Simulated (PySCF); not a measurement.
**BF₃: geometry, coupled-cluster ionisations and excitations**

Aim: predict the coupled-cluster ionisations and excitations of BF₃ (`FB(F)F`).

Programs: PySCF 2.14.0, with density-fitted response routines of our own. Each step states its level of theory. These are calculated values for one molecule in the gas phase, unless marked as measured. Atoms are numbered from 0 throughout.

**Experimental background.**

Boron trifluoride is a planar molecule of $D_{3h}$ symmetry. A compiled B–F distance, obtained from electron diffraction and infrared data, is $1.313$ Å [8].

Compiled vibrational fundamentals for the isotopologue $^{10}$BF$_3$ are $888\ \mathrm{cm^{-1}}$ for $\nu_1$ ($A_1'$), $718\ \mathrm{cm^{-1}}$ for $\nu_2$ ($A_2''$), $1505\ \mathrm{cm^{-1}}$ for $\nu_3$ ($E'$) and $482\ \mathrm{cm^{-1}}$ for $\nu_4$ ($E'$) [6]. In absolute terms the boron mass matters most for $\nu_3$, which lies some $50\ \mathrm{cm^{-1}}$ lower in the more abundant $^{11}$BF$_3$, whereas $\nu_1$ leaves the boron atom at rest and is almost unaffected. Compared with a static calculation, vibrational averaging lengthens the bond by a few thousandths of an ångström, and anharmonicity places the fundamentals about 1–2 % below the harmonic wavenumbers.

The compiled enthalpy of formation of the gas from the elements is $-271.082\ \mathrm{kcal\,mol^{-1}}$ at 0 K [1] and $-1135.95 \pm 0.8\ \mathrm{kJ\,mol^{-1}}$ at 298.15 K [2]. The standard molar entropy of the gas at 298.15 K is given as $254.12\ \mathrm{J\,mol^{-1}\,K^{-1}}$ [5].

Compiled ionisation energies from ultraviolet photoelectron spectroscopy cover four bands. The first, assigned to $1a_2'$, has an adiabatic energy of $15.57 \pm 0.02$ eV and a vertical energy of $15.95 \pm 0.02$ eV [4]. In the same order, the values are $16.30 \pm 0.01$ and $16.67 \pm 0.01$ eV for $1e''$, $16.92 \pm 0.01$ and $17.14 \pm 0.01$ eV for $3e'$, and $18.98 \pm 0.01$ and $19.13 \pm 0.02$ eV for $1a_2''$ [4]. The assignment of the first three bands is disputed: another study gives them to $3e'$, $1a_2'$ and $1e''$, in that order [4]. The gap between adiabatic and vertical energies narrows from $0.38$ eV in the first band to $0.15$ eV in the last.

Vacuum-ultraviolet absorption was measured with synchrotron radiation on gas enriched in $^{10}$B, at pressures up to 101 kPa; the uncertainty of $\pm 0.25$ nm on each peak reflects the spectrometer resolution [3]. The absorption in this range is very weak. Peaks occur at $137.88$, $139.41$ and $140.76$ nm in one band, and at $154.56$, $157.37$ and $159.95$ nm in a second [3]. A third band has peaks at $193.97$, $195.59$, $197.04$, $198.62$, $200.16$, $201.70$ and $203.37$ nm, tentatively read as a vibrational series of a transition that changes the molecular symmetry [3]. Neighbouring peaks in this band are about $0.05$ eV apart; if the reading is right, they mark vibronic levels, and no single one gives the vertical excitation energy. At shorter wavelengths, earlier work quoted in the same paper found its longest-wavelength distinctive feature at 95 nm, with a peak cross section of 45 Mb [3].

The compiled average dipole polarizability of the ground state is $3.31 \times 10^{-24}\ \mathrm{cm^3}$ [7]. This is well above the usual electronic polarizability, about $2.4 \times 10^{-24}\ \mathrm{cm^3}$, and is unsuited to comparison with a purely electronic result.

Compiled nuclear magnetic resonance data give a $^{19}$F shift of $-131$ ppm relative to CFCl$_3$, a $^{11}$B shift of $10$ ppm relative to Et$_2$O·BF$_3$, and a one-bond $^{11}$B–$^{19}$F coupling of $15$ Hz [9].

Sources

[1] a printed reference work, on thermochemical data of barium, beryllium, bismuth, boron compounds
[2] a printed reference work, on standard thermochemical values of elements and compounds
[3] "High-resolution, vacuum-ultraviolet absorption spectrum of boron trifluoride" (2014, arXiv:1410.4737)
[4] a printed reference work, on ultraviolet photoelectron ionization energies of small molecules
[5] a printed reference work, on thermodynamic functions of common elements and compounds
[6] a printed reference work, on vibrational frequencies of planar XY3 molecules and ions
[7] a printed reference work, on average electric dipole polarizabilities of molecules
[8] a printed reference work, on gas-phase structures of small inorganic molecules
[9] a printed reference work, on NMR chemical shifts and coupling constants of heteronuclei

The runs below aren't set against these values.

## Step 1: Starting geometry

4 atoms, charge 0, multiplicity 1; geometry from: GFN2-xTB.

Bonds of the start (Å): F0–B1 1.30, B1–F2 1.30, B1–F3 1.30.

## Step 2: Relaxing the molecule at PBE0-D3(BJ)/def2-TZVP

What the job is given:

```
{"job": {"xc": "PBE0", "basis": "def2-TZVP", "d3": "d3bj", "grid": 2, "kind": "geom"}, "charge": 0, "multiplicity": 1}
F      1.202920    -0.492370    -0.039320
B     -0.000090     0.000150     0.000040
F     -1.027340    -0.796100     0.042570
F     -0.175590     1.288470    -0.003270
```

What it wrote:

```text
step   0  E = -324.39025823  max force = 0.012169
step   1  E = -324.39062257  max force = 0.001400
step   2  E = -324.39062063  max force = 0.001398
step   3  E = -324.39062654  max force = 0.000463
step   4  E = -324.39062807  max force = 0.000117
optimisation converged
```

Run time: 10 s. Hardware: 4 threads of Arm Neoverse V2, shared host.

Step by step:

| step | energy from step 0 (eV) | largest force component (eV/Å) |
| --- | --- | --- |
| 0 | 0.0000 | 0.6258 |
| 1 | -0.0099 | 0.0720 |
| 2 | -0.0099 | 0.0719 |
| 3 | -0.0100 | 0.0238 |
| 4 | -0.0101 | 0.0060 |

Distances of close pairs at the start and the end, largest changes first:

| bond | before (Å) | after (Å) | change (Å) |
| --- | --- | --- | --- |
| B1–F3 | 1.300 | 1.311 | +0.011 |
| F0–B1 | 1.301 | 1.311 | +0.011 |
| B1–F2 | 1.300 | 1.311 | +0.011 |

The final coordinates are the input of the step that follows.

| at the end point | value |
| --- | --- |
| point group (found at 0.08 Å tolerance) | D3h |
| rotational constants (GHz, main isotopes) | 10.320, 10.310, 5.158 |
| dipole moment (D) | 0.00 |

## Step 3: Coupled cluster and EOM states: aug-cc-pVDZ

What the job is given:

```
{"job": {"kind": "eom", "basis": "aug-cc-pVDZ", "nip": 2, "nee": 6}, "charge": 0, "multiplicity": 1}
F      1.210314    -0.503127    -0.042483
B      0.000115    -0.000111     0.000277
F     -1.040622    -0.796610     0.038750
F     -0.169907     1.299998     0.003476
```

Method: EOM-CCSD/aug-cc-pVDZ, vertical, frozen core, gas phase.

What it wrote:

```text
E(HF) = -323.2227182847
E(MP2) = -323.9046837174
E(CCSD) = -323.9102587068
T1 diagnostic = 0.0139

EOM-IP-CCSD (eV)   Koopmans (eV)
  15.7833      18.0919
  16.6948      18.7356

EOM-EE-CCSD singlets (eV): 11.4745 11.6853 12.2728 12.2738 12.5928 12.5938

EOM-EE-CCSD triplets (eV): 11.2909 11.5439 12.0648
```

It took 3 min on 4 threads of Arm Neoverse V2, shared host.

Ionisations by orbital:

| hole | EOM-IP-CCSD (eV) | Koopmans (eV) | difference | one-hole weight |
| --- | --- | --- | --- | --- |
| HOMO | 15.78 | 18.09 | -2.31 | 0.95 |
| HOMO−1 | 16.69 | 18.74 | -2.04 | 0.95 |

Excited states (Hartree-Fock orbitals):

| state | eV | main excitations |
| --- | --- | --- |
| singlet 1 | 11.47 | HOMO→LUMO 0.80, HOMO→LUMO+5 0.11 |
| singlet 2 | 11.69 | HOMO→LUMO+4 0.81, HOMO→LUMO+1 0.16 |
| singlet 3 | 12.27 | HOMO−1→LUMO 0.74, HOMO−1→LUMO+5 0.12 |
| singlet 4 | 12.27 | HOMO−2→LUMO 0.74, HOMO−2→LUMO+5 0.12 |
| singlet 5 | 12.59 | HOMO−3→LUMO 0.60, HOMO→LUMO+3 0.14 |
| singlet 6 | 12.59 | HOMO−4→LUMO 0.60, HOMO→LUMO+2 0.14 |
| triplet 1 | 11.29 | HOMO→LUMO 0.76, HOMO→LUMO+5 0.12 |
| triplet 2 | 11.54 | HOMO→LUMO+4 0.81, HOMO→LUMO+1 0.16 |
| triplet 3 | 12.06 | HOMO−1→LUMO 0.68, HOMO−1→LUMO+5 0.12 |

## Step 4: Outcome

```
                            quantity                   value
                         point group                     D3h
rotational constants (main isotopes)  10.32, 10.31, 5.16 GHz
    correlation energy, MP2 and CCSD       -18.56, -18.71 eV
                       T1 diagnostic                  0.0139
      first ionisation (EOM-IP-CCSD)                15.78 eV
        lowest singlet (EOM-EE-CCSD)                11.47 eV
```

What this shows: Over 4 steps the energy fell by 0.010 eV; of the close pairs, B1–F3 changed most, 1.300 to 1.311 Å. MP2 recovers 99 % of the CCSD correlation energy. For the hole of the first ionisation, Koopmans' theorem lies 2.31 eV above EOM-IP-CCSD.
